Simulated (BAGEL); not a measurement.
# CH3F (fluoromethane): a chain of runs

Aim: the energy (HF/def2-TZVP), then the energy (NEVPT2(2,2)/def2-TZVP), then a single-point energy (CASPT2(2,2)/def2-TZVP) of CH3F (fluoromethane). 

The calculation is run with BAGEL 1.2.2.

2 further runs of the same task are left out: 2 set aside as unsound or not needed.

**Experimental background.**

The species is fluoromethane, a symmetric top of C₃ᵥ symmetry, and most of the values are compiled ones from reference works. The compiled geometry has a C–F bond of 1.383 Å, a C–H bond of 1.100 Å and an H–C–H angle of 110.6° [6]; a rounded C–F length of 139 pm is also tabulated [10]. Hard X-ray diffraction on the fluid near and above its critical point gave a C–F distance of 1.416 ± 0.008 Å, independent of density [9]. This distance, called an equilibrium one in the source, comes from a Debye-equation fit with a separate displacement parameter [9]. It exceeds the compiled 1.383 Å by 0.033 Å, about four times its stated uncertainty, and is unusually long for this molecule, so it is a poor reference for the free-molecule geometry. The rotational constant B, perpendicular to the symmetry axis, is 25536.12 MHz [8]. An older microwave value of 0.851204 cm⁻¹ [7] is about 0.07% lower on conversion; the former is preferred because it matches the well-established ground-state constant.

The C–F stretch ν₃ of the isolated monomer lies at 1048.6 cm⁻¹ in the infrared [13]. An older compiled value puts the CH₃ deformation ν₂ at 1468 cm⁻¹ [14], but this figure is closer to the degenerate deformation ν₅, which lies slightly above ν₂, so the assignment is doubtful. The electric dipole moment is given as 6.19 × 10⁻³⁰ C m [1], 1.85 D [2] and 1.858 D [3], which agree to within 0.01 D. The mean static polarisability, from the dielectric constant, is 3.30 × 10⁻⁴⁰ C² m² J⁻¹ [1].

Photoelectron spectroscopy gives an adiabatic ionisation energy of 12.54 eV and a vertical one of 13.05 eV for the 2e orbital [4]; another compilation has 12.47 eV for the first ionisation energy [5]. The vertical value is the one to set beside a calculation at the fixed geometry of the neutral molecule. Core-level binding energies from X-ray photoelectron spectroscopy are 293.6 ± 0.2 eV for C 1s and 692.4 ± 0.2 eV for F 1s [11]. The proton affinity is 598.9 kJ/mol [12], and the C–F bond strength, for dissociation into CH₃ and F, is 460 kJ/mol [10]. Relative to a static calculation, anharmonicity lowers the C–F stretch by roughly 20–30 cm⁻¹, zero-point energy lowers the bond strength by roughly 25 kJ/mol, and the dielectric polarisability includes a positive vibrational part beyond the electronic one.

The compiled ¹H NMR shifts of the methyl protons are 4.26 ppm [18], 4.3 ppm [17] and 4.5 ppm [16], and the geminal ²J(H–H) coupling is −9.6 Hz [15]; these are suited only to coarse comparison.

Sources

[1] a printed reference work, on molecular polarisabilities and hyperpolarisabilities of small molecules
[2] a printed reference work, on gas-phase electric dipole moments of small molecules
[3] a printed reference work, on permittivity and dipole moments of gases
[4] a printed reference work, on ionization energies of small gas-phase molecules
[5] a printed reference work, on gas-phase proton affinities and ionisation energies
[6] a printed reference work, on calculated and experimental geometries of small molecules
[7] a printed reference work, on microwave rotational spectroscopy of symmetric top molecules
[8] a printed reference work, on rotational energy levels of symmetric rotor molecules
[9] "The structure of fluid trifluoromethane and methylfluoride" (2000, arXiv:cond-mat/0006157)
[10] a printed reference work, on naming, properties and preparation of alkyl halides
[11] a printed reference work, on core-level binding energies of small gas molecules
[12] a printed reference work, on gas-phase proton affinities of small molecules
[13] a printed reference work, on infrared predissociation spectroscopy of size-selected molecular clusters
[14] a printed reference work, on photoelectron spectra of fluoromethanes and halogenated ethane
[15] a printed reference work, on geminal proton coupling constants in NMR spectroscopy
[16] a printed reference work, on proton NMR chemical shifts of organic groups
[17] a printed reference work, on proton NMR shifts, units and azeotrope tables
[18] a printed reference work, on proton NMR chemical shifts and substituent effects

The runs below aren't set against these values.

## Step 1: The system as given

CH3F has 5 atoms, charge 0, and is taken as a singlet. SMILES: `CF`. The C1–H4 distance was set to 1.475 Å, away from the relaxed value.

Bond lengths: C1–F2 1.376 Å, C1–H3 1.092 Å, C1–H5 1.092 Å. Angles: F2–C1–H3 109.1°, F2–C1–H5 109.1°, H3–C1–H5 109.9°. A long bond or contact: C1–H4 1.475 Å.

## Step 2: The energy at HF/def2-TZVP (density fitting with svp-jkfit) (run 1)

calc.json reads:

```json
{ "bagel": [

{
  "title": "molecule",
  "basis": "def2-tzvp.json",
  "df_basis": "svp-jkfit",
  "angstrom": "true",
  "geometry": [
    { "atom": "C", "xyz": [   -0.031767,   -0.234158,    0.280702 ] },
    { "atom": "F", "xyz": [    1.113033,   -0.977558,    0.104302 ] },
    { "atom": "H", "xyz": [   -0.899767,   -0.893958,    0.214902 ] },
    { "atom": "H", "xyz": [   -0.104800,    0.796000,   -0.772000 ] },
    { "atom": "H", "xyz": [   -0.000867,    0.241442,    1.263602 ] }
  ]
},
{
  "title": "hf"
},
{
  "title": "print",
  "file": "orbitals.molden",
  "orbitals": "true"
}

]}
```

The basis set def2-TZVP is read from a file made from the Basis Set Exchange's data (not shown).

Launch:

```console
$ BAGEL_NUM_THREADS=1 BAGEL calc.json > calc.out
```

The program printed:

```text
* using 1 threads per process

  ===============================================================
  ===============================================================

  *** Geometry ***

  { "atom" : "C", "xyz" : [     -0.060031,     -0.442494,      0.530450 ] },
  { "atom" : "F", "xyz" : [      2.103328,     -1.847317,      0.197102 ] },
  { "atom" : "H", "xyz" : [     -1.700313,     -1.689336,      0.406106 ] },
  { "atom" : "H", "xyz" : [     -0.198043,      1.504222,     -1.458869 ] },
  { "atom" : "H", "xyz" : [     -0.001638,      0.456259,      2.387862 ] },

  Number of auxiliary basis functions:      206

  Since a DF basis is specified, we compute 2- and 3-index integrals:
    o Being stored without compression. Storage requirement is 0.011 GB

  Number of basis functions:       80
  Number of electrons      :       18

    * METHOD: MOLECULE                             0.09

  *** RHF ***

  === Nuclear Repulsion ===
    36.2965934561

      * DIIS with orbital gradients will be used.

  === RHF iteration (def2-tzvp.json) ===
      0       -138.92240167          0.02302584           0.01
      1       -139.00444733          0.01426348           0.02
      2       -139.04584155          0.00203752           0.02
      3       -139.04700262          0.00059407           0.02
      4       -139.04709221          0.00013704           0.02
      5       -139.04710094          0.00003576           0.02
      6       -139.04710171          0.00000692           0.01
      7       -139.04710174          0.00000175           0.01
      8       -139.04710174          0.00000064           0.01
      9       -139.04710174          0.00000019           0.01
     10       -139.04710174          0.00000005           0.02
     11       -139.04710174          0.00000002           0.01
     12       -139.04710174          0.00000000           0.01
    * SCF iteration converged.

    * Permanent dipole moment:
           (    0.635115,    -0.291942,    -0.228291) a.u.

    * METHOD: HF                                   0.29

    * METHOD: PRINT                                0.02

  ===============================================================
```

Run time: 0.59 s. Hardware: 1 thread of Arm Neoverse N1, shared host; peak memory 0.14 GiB.

## Step 3: The energy at NEVPT2(2,2)/def2-TZVP (density fitting with svp-jkfit) (run 2)

job.json reads:

```json
{ "bagel" : [

{
  "title" : "molecule",
  "basis" : "def2-tzvp.json",
  "df_basis" : "svp-jkfit",
  "angstrom" : true,
  "geometry" : [
    { "atom" : "C", "xyz" : [   -0.031767,   -0.234158,    0.280702 ] },
    { "atom" : "F", "xyz" : [    1.113033,   -0.977558,    0.104302 ] },
    { "atom" : "H", "xyz" : [   -0.899767,   -0.893958,    0.214902 ] },
    { "atom" : "H", "xyz" : [   -0.104800,    0.796000,   -0.772000 ] },
    { "atom" : "H", "xyz" : [   -0.000867,    0.241442,    1.263602 ] }
  ]
},
{
  "title" : "hf"
},
{
  "title" : "casscf",
  "nstate" : 1,
  "nact" : 2,
  "nclosed" : 8,
  "active" : [9, 10],
  "maxiter" : 200,
  "natocc" : true
},
{
  "title" : "nevpt2",
  "nstate" : 1,
  "nact" : 2,
  "nclosed" : 8,
  "active" : [9, 10],
  "maxiter" : 200,
  "natocc" : true,
  "ncore" : 2
},
{
  "title" : "print",
  "file" : "orbitals.molden",
  "orbitals" : true
}

]}
```

The basis set def2-TZVP is read from a file made from the Basis Set Exchange's data (not shown).

Launch:

```console
$ BAGEL_NUM_THREADS=1 BAGEL job.json > job.out
```

The program printed:

```text
* using 1 threads per process

  ===============================================================
  ===============================================================

  *** Geometry ***

  { "atom" : "C", "xyz" : [     -0.060031,     -0.442494,      0.530450 ] },
  { "atom" : "F", "xyz" : [      2.103328,     -1.847317,      0.197102 ] },
  { "atom" : "H", "xyz" : [     -1.700313,     -1.689336,      0.406106 ] },
  { "atom" : "H", "xyz" : [     -0.198043,      1.504222,     -1.458869 ] },
  { "atom" : "H", "xyz" : [     -0.001638,      0.456259,      2.387862 ] },

  Number of auxiliary basis functions:      206

  Since a DF basis is specified, we compute 2- and 3-index integrals:
    o Being stored without compression. Storage requirement is 0.011 GB

[... 18 lines left out ...]
    * SCF iteration converged.
[... 1 line left out ...]
    * Permanent dipole moment:
[... 27 lines left out ...]
    * Second-order optimization converged. *
[... 1 line left out ...]
     guess   0:   closed 1.                   open ..

  === FCI iteration ===

      0  0      -139.04622158     8.57e-02      0.00
      1  0      -139.07616260     7.05e-04      0.00
      2  0 *    -139.07616562     1.12e-15      0.00

     * ci vector, state   0, <S^2> = 0.0000
       2.     0.9850883011
       .2    -0.1720495250

    * METHOD: CASSCF                               1.17

    * freezing 2 orbitals

  === DF-NEVPT2 calculation ===

    * 3-index integral transformation done
    * assembly done

      NEVPT2 correlation energy:   -0.4028192437      0.15

          (+0)     -0.3444913897
          (+0)'    -0.0134740133
          (+1)     -0.0089392852
          (+1)'    -0.0000000000
          (+2)     -0.0002514435
          (-1)     -0.0274641155
          (-1)'     0.0000000000
          (-2)     -0.0081989966

      NEVPT2 total energy:       -139.4789848685

    * METHOD: NEVPT2                               0.20

    * METHOD: PRINT                                0.02

  ===============================================================
```

It took 1.9 s on 1 thread of Arm Neoverse N1, shared host; peak memory 0.14 GiB.

## Step 4: The energy at CASPT2(2,2)/def2-TZVP (density fitting with svp-jkfit) (run 3)

job.json reads:

```json
{ "bagel": [

{
  "title": "molecule",
  "basis": "def2-tzvp.json",
  "df_basis": "svp-jkfit",
  "angstrom": true,
  "geometry": [
    { "atom": "C", "xyz": [   -0.031767,   -0.234158,    0.280702 ] },
    { "atom": "F", "xyz": [    1.113033,   -0.977558,    0.104302 ] },
    { "atom": "H", "xyz": [   -0.899767,   -0.893958,    0.214902 ] },
    { "atom": "H", "xyz": [   -0.104800,    0.796000,   -0.772000 ] },
    { "atom": "H", "xyz": [   -0.000867,    0.241442,    1.263602 ] }
  ]
},
{
  "title": "hf"
},
{
  "title": "casscf",
  "nstate": 1,
  "nact": 2,
  "nclosed": 8,
  "active": [9, 10],
  "maxiter": 200,
  "natocc": true
},
{
  "title": "print",
  "file": "orbitals.molden",
  "orbitals": true
},
{
  "title": "smith",
  "method": "caspt2",
  "ms": true,
  "xms": true,
  "sssr": true,
  "shift": 0.2,
  "shift_imag": true,
  "ncore": 2
}

]}
```

The basis set def2-TZVP is read from a file made from the Basis Set Exchange's data (not shown).

Launch:

```console
$ BAGEL_NUM_THREADS=1 BAGEL job.json > job.out
```

The program printed:

```text
* using 1 threads per process

  ===============================================================
  ===============================================================

  *** Geometry ***

  { "atom" : "C", "xyz" : [     -0.060031,     -0.442494,      0.530450 ] },
  { "atom" : "F", "xyz" : [      2.103328,     -1.847317,      0.197102 ] },
  { "atom" : "H", "xyz" : [     -1.700313,     -1.689336,      0.406106 ] },
  { "atom" : "H", "xyz" : [     -0.198043,      1.504222,     -1.458869 ] },
  { "atom" : "H", "xyz" : [     -0.001638,      0.456259,      2.387862 ] },

  Number of auxiliary basis functions:      206

  Since a DF basis is specified, we compute 2- and 3-index integrals:
    o Being stored without compression. Storage requirement is 0.011 GB

[... 18 lines left out ...]
    * SCF iteration converged.
[... 1 line left out ...]
    * Permanent dipole moment:
[... 27 lines left out ...]
    * Second-order optimization converged. *
[... 9 lines left out ...]
     * ci vector, state   0, <S^2> = 0.0000
[... 16 lines left out ...]
    * Zeroth order energy : state  0       -0.9529764111
[... 4 lines left out ...]
       #      aibj      arbs      arbi      airj      risj      airs      arst      rist         Etot      error   time
[... 2 lines left out ...]
       0  -0.34456  -0.00985  -0.02825  -0.00949  -0.00036  -0.01201   0.00000  -0.00000   -0.4045156  0.0015554   0.07
       1  -0.34467  -0.00990  -0.02832  -0.00961  -0.00038  -0.01224  -0.00000  -0.00000   -0.4051324  0.0002366   0.06
       2  -0.34468  -0.00990  -0.02832  -0.00962  -0.00038  -0.01225  -0.00000  -0.00000   -0.4051482  0.0000447   0.06
       3  -0.34468  -0.00990  -0.02832  -0.00961  -0.00039  -0.01225  -0.00000  -0.00000   -0.4051487  0.0000090   0.06
       4  -0.34468  -0.00990  -0.02832  -0.00961  -0.00039  -0.01225  -0.00000  -0.00000   -0.4051487  0.0000016   0.07
       5  -0.34468  -0.00990  -0.02832  -0.00961  -0.00039  -0.01225  -0.00000  -0.00000   -0.4051487  0.0000003   0.07

      ------------------------------------------------------------------------------------------------------------------

    * CASPT2 energy : state  0     -139.4824454426
        w/o shift correction       -139.4813143435
        reference weight              0.9148390677

    * METHOD: SMITH                                0.51

  ===============================================================
```

Wall time 2.1 s (1 thread of Arm Neoverse N1, shared host); peak memory 0.14 GiB.

## Step 5: What came out

```
                                  quantity          value
         run 1, HF/def2-TZVP: total energy  -139.04710 Eh
        run 1, HF/def2-TZVP: dipole moment         1.87 D
          run 1, HF/def2-TZVP: HOMO energy      -12.71 eV
          run 1, HF/def2-TZVP: LUMO energy        3.54 eV
        run 1, HF/def2-TZVP: HOMO–LUMO gap       16.25 eV
run 2, NEVPT2(2,2)/def2-TZVP: total energy  -139.47898 Eh
run 3, CASPT2(2,2)/def2-TZVP: total energy  -139.48245 Eh
```
